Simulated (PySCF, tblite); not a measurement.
# CH3F: changes of charge

Wanted: changes of charge for CH3F (`CF`).

Programs: tblite 0.8.0 and PySCF 2.14.0, with routines of our own; each step states its level. All values are computed. Atoms count from 0.

**The experiment to reproduce.**

The species is fluoromethane, a symmetric top of C₃ᵥ symmetry, and most of the values are compiled ones from reference works. The compiled geometry has a C–F bond of 1.383 Å, a C–H bond of 1.100 Å and an H–C–H angle of 110.6° [6]; a rounded C–F length of 139 pm is also tabulated [10]. Hard X-ray diffraction on the fluid near and above its critical point gave a C–F distance of 1.416 ± 0.008 Å, independent of density [9]. This distance, called an equilibrium one in the source, comes from a Debye-equation fit with a separate displacement parameter [9]. It exceeds the compiled 1.383 Å by 0.033 Å, about four times its stated uncertainty, and is unusually long for this molecule, so it is a poor reference for the free-molecule geometry. The rotational constant B, perpendicular to the symmetry axis, is 25536.12 MHz [8]. An older microwave value of 0.851204 cm⁻¹ [7] is about 0.07% lower on conversion; the former is preferred because it matches the well-established ground-state constant.

The C–F stretch ν₃ of the isolated monomer lies at 1048.6 cm⁻¹ in the infrared [13]. An older compiled value puts the CH₃ deformation ν₂ at 1468 cm⁻¹ [14], but this figure is closer to the degenerate deformation ν₅, which lies slightly above ν₂, so the assignment is doubtful. The electric dipole moment is given as 6.19 × 10⁻³⁰ C m [1], 1.85 D [2] and 1.858 D [3], which agree to within 0.01 D. The mean static polarisability, from the dielectric constant, is 3.30 × 10⁻⁴⁰ C² m² J⁻¹ [1].

Photoelectron spectroscopy gives an adiabatic ionisation energy of 12.54 eV and a vertical one of 13.05 eV for the 2e orbital [4]; another compilation has 12.47 eV for the first ionisation energy [5]. The vertical value is the one to set beside a calculation at the fixed geometry of the neutral molecule. Core-level binding energies from X-ray photoelectron spectroscopy are 293.6 ± 0.2 eV for C 1s and 692.4 ± 0.2 eV for F 1s [11]. The proton affinity is 598.9 kJ/mol [12], and the C–F bond strength, for dissociation into CH₃ and F, is 460 kJ/mol [10]. Relative to a static calculation, anharmonicity lowers the C–F stretch by roughly 20–30 cm⁻¹, zero-point energy lowers the bond strength by roughly 25 kJ/mol, and the dielectric polarisability includes a positive vibrational part beyond the electronic one.

The compiled ¹H NMR shifts of the methyl protons are 4.26 ppm [18], 4.3 ppm [17] and 4.5 ppm [16], and the geminal ²J(H–H) coupling is −9.6 Hz [15]; these are suited only to coarse comparison.

Sources

[1] a printed reference work, on molecular polarisabilities and hyperpolarisabilities of small molecules
[2] a printed reference work, on gas-phase electric dipole moments of small molecules
[3] a printed reference work, on permittivity and dipole moments of gases
[4] a printed reference work, on ionization energies of small gas-phase molecules
[5] a printed reference work, on gas-phase proton affinities and ionisation energies
[6] a printed reference work, on calculated and experimental geometries of small molecules
[7] a printed reference work, on microwave rotational spectroscopy of symmetric top molecules
[8] a printed reference work, on rotational energy levels of symmetric rotor molecules
[9] "The structure of fluid trifluoromethane and methylfluoride" (2000, arXiv:cond-mat/0006157)
[10] a printed reference work, on naming, properties and preparation of alkyl halides
[11] a printed reference work, on core-level binding energies of small gas molecules
[12] a printed reference work, on gas-phase proton affinities of small molecules
[13] a printed reference work, on infrared predissociation spectroscopy of size-selected molecular clusters
[14] a printed reference work, on photoelectron spectra of fluoromethanes and halogenated ethane
[15] a printed reference work, on geminal proton coupling constants in NMR spectroscopy
[16] a printed reference work, on proton NMR chemical shifts of organic groups
[17] a printed reference work, on proton NMR shifts, units and azeotrope tables
[18] a printed reference work, on proton NMR chemical shifts and substituent effects

Compared below:

A printed reference work, data compilation reports, for the gas of CH3F: ionisation energy 13.05 eV (vertical); ionisation energy 12.54 eV (adiabatic).

How close the calculation comes is told below.

## Step 1: The system as given

5 atoms, charge 0, multiplicity 1; geometry from: start built from the parent or by distance geometry.

## Step 2: Geometry optimisation with GFN2-xTB

Job settings and geometry (Å):

```
{"job": {"kind": "relax", "xc": "GFN2-xTB", "basis": "xTB"}, "charge": 0, "multiplicity": 1}
C     -0.044800    -0.003800    -0.024800
F      1.296700    -0.156500    -0.130200
H     -0.316000    -0.176800     1.049800
H     -0.285700     1.068400    -0.321200
H     -0.633000    -0.725600    -0.608100
```

Run with:

```
OMP_NUM_THREADS=1 python redox_run.py task.json out
```

This one command runs all jobs of the session in turn.

Output:

```text
step      E/eV     max force
  0    -228.30987    1.652
  1    -228.36415    0.607
  2    -228.38106    0.375
  3    -228.38720    0.295
  4    -228.39222    0.181
  5    -228.39412    0.140
  6    -228.39483    0.048
  7    -228.39493    0.036
  8    -228.39500    0.025
  9    -228.39504    0.017
 10    -228.39505    0.007
```

The steps of the relaxation:

```tsv
step	energy from step 0 (eV)	largest force (eV/Å)
0	0.0000	1.6516
1	-0.0543	0.6073
2	-0.0712	0.3750
3	-0.0773	0.2953
4	-0.0824	0.1813
5	-0.0842	0.1402
6	-0.0850	0.0483
7	-0.0851	0.0356
8	-0.0851	0.0252
9	-0.0852	0.0175
10	-0.0852	0.0071
```

Distances of close pairs at the start and the end, largest changes first:

```tsv
bond	before (Å)	after (Å)	change (Å)
C0–H3	1.138	1.091	-0.048
C0–H2	1.122	1.091	-0.031
C0–F1	1.354	1.364	+0.010
C0–H4	1.099	1.091	-0.008
```

The end geometry stands in the next job.

## Step 3: Vibrational analysis with GFN2-xTB

Job settings and geometry (Å):

```
{"job": {"kind": "ir", "xc": "GFN2-xTB", "basis": "xTB"}, "charge": 0, "multiplicity": 1}
C     -0.065268     0.011107     0.000930
F      1.276653    -0.182344    -0.151124
H     -0.312643    -0.145413     1.051485
H     -0.296627     1.032212    -0.304243
H     -0.584871    -0.709857    -0.631419
```

Output:

```text
mode    cm-1     km/mol
  1    1059.6     78.05
  2    1132.7      1.98
  3    1132.8      1.99
  4    1386.8      0.09
  5    1448.5      5.94
  6    1448.7      5.92
  7    2999.1     22.88
  8    3005.3     21.76
  9    3006.3     21.76
ZPE 99.409  H(298)-E 109.569  G(298)-E 43.192 kJ/mol  S 222.63 J/(mol K)
```

Which atoms move in the most intense modes:

```tsv
cm⁻¹	km/mol	atoms
1060	78.0	C0 50 %, F1 44 %
1133	2.0	H3 46 %, C0 18 %, H2 16 %, H4 16 %
1133	2.0	H4 36 %, H2 36 %, C0 18 %
1448	5.9	H3 46 %, H2 37 %, H4 13 %
1449	5.9	H4 51 %, H2 26 %, H3 18 %
2999	22.9	H4 43 %, H2 28 %, H3 27 %
3005	21.8	H4 50 %, H2 24 %, H3 17 %
3006	21.8	H3 49 %, H2 42 %
```

## Step 4: Geometry optimisation at PBE0-D3(BJ)/def2-SVP

Job settings and geometry (Å):

```
{"job": {"xc": "PBE0", "basis": "def2-SVP", "d3": "d3bj", "grid": 1, "kind": "geom"}, "charge": 0, "multiplicity": 1}
C     -0.065268     0.011107     0.000930
F      1.276653    -0.182344    -0.151124
H     -0.312643    -0.145413     1.051485
H     -0.296627     1.032212    -0.304243
H     -0.584871    -0.709857    -0.631419
```

Output:

```text
step   0  E = -139.48339821  max force = 0.015124
step   1  E = -139.48421052  max force = 0.001483
step   2  E = -139.48421729  max force = 0.000078
optimisation converged
```

It took 1.4 s on 1 thread of Arm Neoverse V1, shared host.

Step by step:

```tsv
step	energy from step 0 (eV)	largest force component (eV/Å)
0	0.0000	0.7777
1	-0.0221	0.0763
2	-0.0223	0.0040
```

Distances of close pairs at the start and the end, largest changes first:

```tsv
bond	before (Å)	after (Å)	change (Å)
C0–H3	1.091	1.103	+0.012
C0–H2	1.091	1.103	+0.012
C0–H4	1.091	1.103	+0.012
C0–F1	1.364	1.363	-0.001
```

The end geometry stands in the next job.

```tsv
at the end point	value
point group (found at 0.08 Å tolerance)	C3v
rotational constants (GHz, main isotopes)	155.7, 26.121, 26.121
dipole moment (D)	1.74
```

## Step 5: Harmonic vibrations (CH₃F): PBE0-D3(BJ)/def2-SVP

Job settings and geometry (Å):

```
{"job": {"xc": "PBE0", "basis": "def2-SVP", "d3": "d3bj", "grid": 2, "kind": "hessian"}, "charge": 0, "multiplicity": 1}
C     -0.041434     0.007445    -0.001162
F      1.300098    -0.174092    -0.162074
H     -0.319931    -0.146490     1.054752
H     -0.322244     1.031524    -0.298881
H     -0.597693    -0.711297    -0.625802
```

Output:

```text
coarse grid: 4032 points
cycle   1  E = -139.4353058382  dE =  1.553e-03  |g| = 4.253e-01  |ddm| = 1.906e+00
cycle   2  E = -139.4151842290  dE =  2.012e-02  |g| = 5.647e-01  |ddm| = 6.611e-01
cycle   3  E = -139.4651781096  dE = -4.999e-02  |g| = 2.900e-02  |ddm| = 3.704e-01
cycle   4  E = -139.4653260689  dE = -1.480e-04  |g| = 1.018e-02  |ddm| = 2.584e-02
cycle   5  E = -139.4653510401  dE = -2.497e-05  |g| = 2.538e-03  |ddm| = 1.035e-02
cycle   6  E = -139.4653524209  dE = -1.381e-06  |g| = 8.661e-05  |ddm| = 2.017e-03
final grid: 38928 points
cycle   7  E = -139.4841724687  dE = -8.962e-06  |g| = 5.382e-03  |ddm| = 9.762e-03
cycle   8  E = -139.4841695796  dE =  2.889e-06  |g| = 6.822e-03  |ddm| = 8.086e-03
cycle   9  E = -139.4841787118  dE = -9.132e-06  |g| = 5.430e-04  |ddm| = 4.379e-03
cycle  10  E = -139.4841787677  dE = -5.589e-08  |g| = 7.865e-05  |ddm| = 4.799e-04
cycle  11  E = -139.4841787688  dE = -1.033e-09  |g| = 7.045e-06  |ddm| = 4.818e-05
cycle  12  E = -139.4841787688  dE = -8.811e-12  |g| = 6.269e-07  |ddm| = 6.248e-06
converged SCF energy = -139.4841787688

mode    cm-1
  1    1141.3
  2    1200.5
  3    1200.7
  4    1469.1
  5    1469.1
  6    1493.6
  7    3036.7
  8    3136.6
  9    3136.8
ZPE 103.384  H(298)-E 113.486  G(298)-E 47.152 kJ/mol  S 222.49 J/(mol K)
```

Wall time 7.5 s (1 thread of Arm Neoverse V1, shared host).

Zero-point energy 103.38 kJ/mol (xTB gave 99.41).

## Step 6: Single point (CH3F): wB97X-D3(BJ)/ma-def2-TZVP

Geometry: PBE0-D3(BJ)/def2-SVP.

Job settings and geometry (Å):

```
{"job": {"kind": "sp", "xc": "wB97X", "basis": "ma-def2-TZVP", "d3": "d3bj", "grid": 2}, "charge": 0, "multiplicity": 1}
C     -0.041434     0.007445    -0.001162
F      1.300098    -0.174092    -0.162074
H     -0.319931    -0.146490     1.054752
H     -0.322244     1.031524    -0.298881
H     -0.597693    -0.711297    -0.625802
```

Output:

```text
coarse grid: 4032 points
cycle   1  E = -139.7933032359  dE =  1.696e-02  |g| = 4.729e-01  |ddm| = 1.284e+00
cycle   2  E = -139.7927386625  dE =  5.646e-04  |g| = 5.313e-01  |ddm| = 4.253e-01
cycle   3  E = -139.8311223947  dE = -3.838e-02  |g| = 2.787e-02  |ddm| = 1.900e-01
cycle   4  E = -139.8312378278  dE = -1.154e-04  |g| = 8.761e-03  |ddm| = 1.713e-02
cycle   5  E = -139.8312538063  dE = -1.598e-05  |g| = 2.461e-03  |ddm| = 6.393e-03
cycle   6  E = -139.8312551909  dE = -1.385e-06  |g| = 2.712e-04  |ddm| = 1.822e-03
final grid: 38928 points
cycle   7  E = -139.8318808210  dE = -2.735e-05  |g| = 4.107e-03  |ddm| = 1.331e-02
cycle   8  E = -139.8318811534  dE = -3.325e-07  |g| = 3.804e-03  |ddm| = 3.056e-03
cycle   9  E = -139.8318829895  dE = -1.836e-06  |g| = 3.848e-04  |ddm| = 1.432e-03
cycle  10  E = -139.8318830106  dE = -2.117e-08  |g| = 1.139e-04  |ddm| = 2.238e-04
cycle  11  E = -139.8318830136  dE = -2.981e-09  |g| = 1.264e-05  |ddm| = 6.663e-05
converged SCF energy = -139.8318830136
```

Run time: 1 s. Hardware: 1 thread of Arm Neoverse V1, shared host.

## Step 7: Single point (CH3F+ (doublet)): wB97X-D3(BJ)/ma-def2-TZVP

Geometry: PBE0-D3(BJ)/def2-SVP, that of another charge or spin state.

Job settings and geometry (Å):

```
{"job": {"kind": "sp", "xc": "wB97X", "basis": "ma-def2-TZVP", "d3": "d3bj", "grid": 2}, "charge": 1, "multiplicity": 2}
C     -0.041434     0.007445    -0.001162
F      1.300098    -0.174092    -0.162074
H     -0.319931    -0.146490     1.054752
H     -0.322244     1.031524    -0.298881
H     -0.597693    -0.711297    -0.625802
```

Output:

```text
final grid: 38928 points
cycle   1  E = -139.3056312901  dE = -1.401e-02  |g| = 4.041e-01  |ddm| = 3.258e-01
cycle   2  E = -139.2738348425  dE =  3.180e-02  |g| = 5.144e-01  |ddm| = 3.053e-01
cycle   3  E = -139.3491007612  dE = -7.527e-02  |g| = 3.694e-02  |ddm| = 1.836e-01
cycle   4  E = -139.3496945622  dE = -5.938e-04  |g| = 8.188e-03  |ddm| = 2.023e-02
cycle   5  E = -139.3497487395  dE = -5.418e-05  |g| = 4.214e-03  |ddm| = 7.174e-03
cycle   6  E = -139.3497696937  dE = -2.095e-05  |g| = 1.571e-03  |ddm| = 4.912e-03
cycle   7  E = -139.3497754536  dE = -5.760e-06  |g| = 6.397e-04  |ddm| = 3.199e-03
cycle   8  E = -139.3497761158  dE = -6.622e-07  |g| = 1.565e-04  |ddm| = 1.170e-03
cycle   9  E = -139.3497761525  dE = -3.673e-08  |g| = 3.588e-05  |ddm| = 2.886e-04
cycle  10  E = -139.3497761566  dE = -4.086e-09  |g| = 2.054e-05  |ddm| = 7.670e-05
converged SCF energy = -139.3497761566
```

Wall time 1.9 s (1 thread of Arm Neoverse V1, shared host).

## Step 8: Optimising the geometry with GFN2-xTB

This step treats CH₃F+ (doublet), labelled `C[F+]` (the label fixes atoms and charge, not where charge and spin sit).

Job settings and geometry (Å):

```
{"job": {"kind": "relax", "xc": "GFN2-xTB", "basis": "xTB"}, "charge": 1, "multiplicity": 2}
C     -0.025200     0.001300    -0.006400
F      1.289400    -0.165400    -0.185100
H     -0.302500    -0.154100     1.057900
H     -0.324700     1.046100    -0.319500
H     -0.600900    -0.715100    -0.614500
```

Output:

```text
step      E/eV     max force
  0    -211.63050    1.022
  1    -211.64897    0.322
  2    -211.65109    0.190
  3    -211.65308    0.176
  4    -211.65427    0.172
  5    -211.65602    0.161
  6    -211.65754    0.186
  7    -211.66190    0.398
  8    -211.66704    0.439
  9    -211.68002    0.472
 10    -211.68805    0.466
 11    -211.69217    0.167
 12    -211.69381    0.169
 13    -211.69583    0.221
 14    -211.69843    0.210
 15    -211.70009    0.124
 16    -211.70102    0.094
 17    -211.70154    0.090
 18    -211.70223    0.116
 19    -211.70285    0.102
 20    -211.70316    0.055
 21    -211.70324    0.018
 22    -211.70326    0.014
 23    -211.70327    0.014
 24    -211.70328    0.009
```

Along the way:

```tsv
step	energy from step 0 (eV)	largest force (eV/Å)
0	0.0000	1.0224
1	-0.0185	0.3221
2	-0.0206	0.1895
3	-0.0226	0.1757
4	-0.0238	0.1719
5	-0.0255	0.1614
6	-0.0270	0.1857
7	-0.0314	0.3981
8	-0.0365	0.4387
9	-0.0495	0.4715
10	-0.0575	0.4661
11	-0.0617	0.1673
12	-0.0633	0.1686
13	-0.0653	0.2215
14	-0.0679	0.2096
15	-0.0696	0.1238
16	-0.0705	0.0937
17	-0.0710	0.0902
18	-0.0717	0.1156
19	-0.0724	0.1022
20	-0.0727	0.0549
21	-0.0727	0.0181
22	-0.0728	0.0136
23	-0.0728	0.0136
24	-0.0728	0.0086
```

Distances of close pairs at the start and the end, largest changes first:

```tsv
bond	before (Å)	after (Å)	change (Å)
C0–H4	1.102	1.137	+0.035
C0–H3	1.131	1.101	-0.030
C0–F1	1.337	1.308	-0.029
C0–H2	1.111	1.136	+0.026
```

The final coordinates are the input of the step that follows.

## Step 9: Harmonic vibrations with GFN2-xTB

Job settings and geometry (Å):

```
{"job": {"kind": "ir", "xc": "GFN2-xTB", "basis": "xTB"}, "charge": 1, "multiplicity": 2}
C     -0.012577     0.073047    -0.034116
F      1.267212    -0.153560    -0.184647
H     -0.328266    -0.235649     1.012970
H     -0.286416     1.095226    -0.339090
H     -0.603914    -0.766269    -0.522654
```

Output:

```text
mode    cm-1     km/mol
  1     748.1    245.22
  2     882.5     29.25
  3    1020.2     25.84
  4    1130.6    167.66
  5    1185.9    120.27
  6    1313.1     23.22
  7    2415.8    328.77
  8    2585.0     90.06
  9    2909.0     55.09
ZPE 84.877  H(298)-E 95.415  G(298)-E 24.201 kJ/mol  S 238.85 J/(mol K)
```

The strongest bands and the atoms that carry them (share of the mass-weighted mode):

```tsv
cm⁻¹	km/mol	atoms
748	245.2	H3 54 %, H4 18 %, H2 18 %
882	29.2	H4 39 %, H2 38 %, C0 16 %
1020	25.8	H2 26 %, H4 26 %, C0 21 %, H3 20 %
1131	167.7	H2 44 %, H4 44 %
1186	120.3	F1 37 %, H3 26 %, C0 24 %
2416	328.8	H4 48 %, H2 45 %
2585	90.1	H2 49 %, H4 46 %
2909	55.1	H3 93 %
```

## Step 10: Geometry optimisation at PBE0-D3(BJ)/def2-SVP

This step treats CH₃F+ (doublet), labelled `C[F+]` (the label fixes atoms and charge, not where charge and spin sit).

Job settings and geometry (Å):

```
{"job": {"xc": "PBE0", "basis": "def2-SVP", "d3": "d3bj", "grid": 1, "kind": "geom"}, "charge": 1, "multiplicity": 2}
C     -0.012577     0.073047    -0.034116
F      1.267212    -0.153560    -0.184647
H     -0.328266    -0.235649     1.012970
H     -0.286416     1.095226    -0.339090
H     -0.603914    -0.766269    -0.522654
```

Output:

```text
step   0  E = -139.03084126  max force = 0.034314
step   1  E = -139.03602072  max force = 0.007991
step   2  E = -139.03678641  max force = 0.006049
step   3  E = -139.03693915  max force = 0.003445
step   4  E = -139.03697004  max force = 0.000885
step   5  E = -139.03697449  max force = 0.000233
optimisation converged
```

Run time: 3.7 s. Hardware: 1 thread of Arm Neoverse V1, shared host.

Step by step:

```tsv
step	energy from step 0 (eV)	largest force component (eV/Å)
0	0.0000	1.7645
1	-0.1409	0.4109
2	-0.1618	0.3111
3	-0.1659	0.1771
4	-0.1668	0.0455
5	-0.1669	0.0120
```

Close pairs (by a distance rule), those that changed most:

```tsv
bond	before (Å)	after (Å)	change (Å)
C0–H2	1.136	1.178	+0.042
C0–H4	1.137	1.177	+0.040
C0–F1	1.308	1.273	-0.035
C0–H3	1.101	1.100	-0.001
```

The next job starts from the end point, and lists it.

```tsv
at the end point	value
point group (found at 0.08 Å tolerance)	Cs
rotational constants (GHz, main isotopes)	151.3, 29.466, 27.353
⟨S²⟩	0.753
```

## Step 11: Harmonic vibrations (CH₃F+ (doublet), C[F+]): PBE0-D3(BJ)/def2-SVP

Job settings and geometry (Å):

```
{"job": {"xc": "PBE0", "basis": "def2-SVP", "d3": "d3bj", "grid": 2, "kind": "hessian"}, "charge": 1, "multiplicity": 2}
C      0.049079     0.130162    -0.062290
F      1.297340    -0.041930     0.118230
H     -0.575307    -0.320495     0.829407
H     -0.278509     1.094969    -0.476617
H     -0.456628    -0.848776    -0.476813
```

Output:

```text
coarse grid: 4032 points
cycle   1  E = -138.9640234257  dE =  5.583e-01  |g| = 3.340e-01  |ddm| = 1.380e+00
cycle   2  E = -138.8977883859  dE =  6.624e-02  |g| = 5.780e-01  |ddm| = 5.866e-01
cycle   3  E = -139.0174315387  dE = -1.196e-01  |g| = 6.915e-02  |ddm| = 3.564e-01
cycle   4  E = -139.0190295745  dE = -1.598e-03  |g| = 1.883e-02  |ddm| = 5.612e-02
cycle   5  E = -139.0191805072  dE = -1.509e-04  |g| = 3.037e-03  |ddm| = 1.792e-02
cycle   6  E = -139.0191871873  dE = -6.680e-06  |g| = 1.023e-03  |ddm| = 3.778e-03
final grid: 38928 points
cycle   7  E = -139.0369383508  dE = -5.620e-06  |g| = 3.230e-03  |ddm| = 5.091e-03
cycle   8  E = -139.0369308825  dE =  7.468e-06  |g| = 5.701e-03  |ddm| = 5.062e-03
cycle   9  E = -139.0369421381  dE = -1.126e-05  |g| = 2.221e-04  |ddm| = 3.205e-03
cycle  10  E = -139.0369421613  dE = -2.316e-08  |g| = 4.942e-05  |ddm| = 2.155e-04
cycle  11  E = -139.0369421634  dE = -2.093e-09  |g| = 1.601e-05  |ddm| = 6.746e-05
cycle  12  E = -139.0369421636  dE = -2.277e-10  |g| = 3.820e-06  |ddm| = 2.641e-05
cycle  13  E = -139.0369421636  dE = -1.290e-11  |g| = 8.710e-07  |ddm| = 6.905e-06
converged SCF energy = -139.0369421636

mode    cm-1
  1     792.5
  2     979.1
  3    1020.2
  4    1072.3
  5    1351.8
  6    1485.0
  7    2246.8
  8    2587.4
  9    3218.2
ZPE 88.244  H(298)-E 98.677  G(298)-E 27.657 kJ/mol  S 238.20 J/(mol K)
```

It took 14 s on 1 thread of Arm Neoverse V1, shared host.

Zero-point energy 88.24 kJ/mol (xTB gave 84.88).

## Step 12: Single point (CH₃F): wB97X-D3(BJ)/ma-def2-TZVP

Geometry: PBE0-D3(BJ)/def2-SVP, that of another charge or spin state.

Job settings and geometry (Å):

```
{"job": {"kind": "sp", "xc": "wB97X", "basis": "ma-def2-TZVP", "d3": "d3bj", "grid": 2}, "charge": 0, "multiplicity": 1}
C      0.049079     0.130162    -0.062290
F      1.297340    -0.041930     0.118230
H     -0.575307    -0.320495     0.829407
H     -0.278509     1.094969    -0.476617
H     -0.456628    -0.848776    -0.476813
```

Output:

```text
coarse grid: 4032 points
cycle   1  E = -139.7520586680  dE =  1.512e-01  |g| = 4.450e-01  |ddm| = 1.341e+00
cycle   2  E = -139.7570624315  dE = -5.004e-03  |g| = 4.561e-01  |ddm| = 4.024e-01
cycle   3  E = -139.7846162201  dE = -2.755e-02  |g| = 2.975e-02  |ddm| = 1.744e-01
cycle   4  E = -139.7847441354  dE = -1.279e-04  |g| = 8.889e-03  |ddm| = 2.046e-02
cycle   5  E = -139.7847614728  dE = -1.734e-05  |g| = 2.926e-03  |ddm| = 8.343e-03
cycle   6  E = -139.7847636284  dE = -2.156e-06  |g| = 3.491e-04  |ddm| = 2.623e-03
final grid: 38928 points
cycle   7  E = -139.7842471211  dE = -2.211e-05  |g| = 5.180e-03  |ddm| = 1.197e-02
cycle   8  E = -139.7842470705  dE =  5.057e-08  |g| = 5.190e-03  |ddm| = 3.902e-03
cycle   9  E = -139.7842504058  dE = -3.335e-06  |g| = 1.960e-04  |ddm| = 1.885e-03
cycle  10  E = -139.7842504147  dE = -8.810e-09  |g| = 7.124e-05  |ddm| = 1.854e-04
converged SCF energy = -139.7842504147
```

It took 1.4 s on 1 thread of Arm Neoverse V1, shared host.

## Step 13: Single point (CH₃F+ (doublet), C[F+]): wB97X-D3(BJ)/ma-def2-TZVP

Geometry: PBE0-D3(BJ)/def2-SVP.

Job settings and geometry (Å):

```
{"job": {"kind": "sp", "xc": "wB97X", "basis": "ma-def2-TZVP", "d3": "d3bj", "grid": 2}, "charge": 1, "multiplicity": 2}
C      0.049079     0.130162    -0.062290
F      1.297340    -0.041930     0.118230
H     -0.575307    -0.320495     0.829407
H     -0.278509     1.094969    -0.476617
H     -0.456628    -0.848776    -0.476813
```

Output:

```text
final grid: 38928 points
cycle   1  E = -139.3614162173  dE = -3.028e-02  |g| = 1.737e-01  |ddm| = 2.725e-01
cycle   2  E = -139.3656062786  dE = -4.190e-03  |g| = 1.362e-01  |ddm| = 1.289e-01
cycle   3  E = -139.3705098641  dE = -4.904e-03  |g| = 2.960e-02  |ddm| = 5.792e-02
cycle   4  E = -139.3707837560  dE = -2.739e-04  |g| = 2.996e-03  |ddm| = 1.200e-02
cycle   5  E = -139.3707910224  dE = -7.266e-06  |g| = 8.893e-04  |ddm| = 3.843e-03
cycle   6  E = -139.3707917016  dE = -6.792e-07  |g| = 2.875e-04  |ddm| = 9.320e-04
cycle   7  E = -139.3707918289  dE = -1.274e-07  |g| = 9.167e-05  |ddm| = 4.464e-04
cycle   8  E = -139.3707918464  dE = -1.747e-08  |g| = 3.682e-05  |ddm| = 1.703e-04
cycle   9  E = -139.3707918486  dE = -2.157e-09  |g| = 1.036e-05  |ddm| = 6.202e-05
converged SCF energy = -139.3707918486
```

Wall time 1.7 s (1 thread of Arm Neoverse V1, shared host).

(Continued in part 2 of 3.)
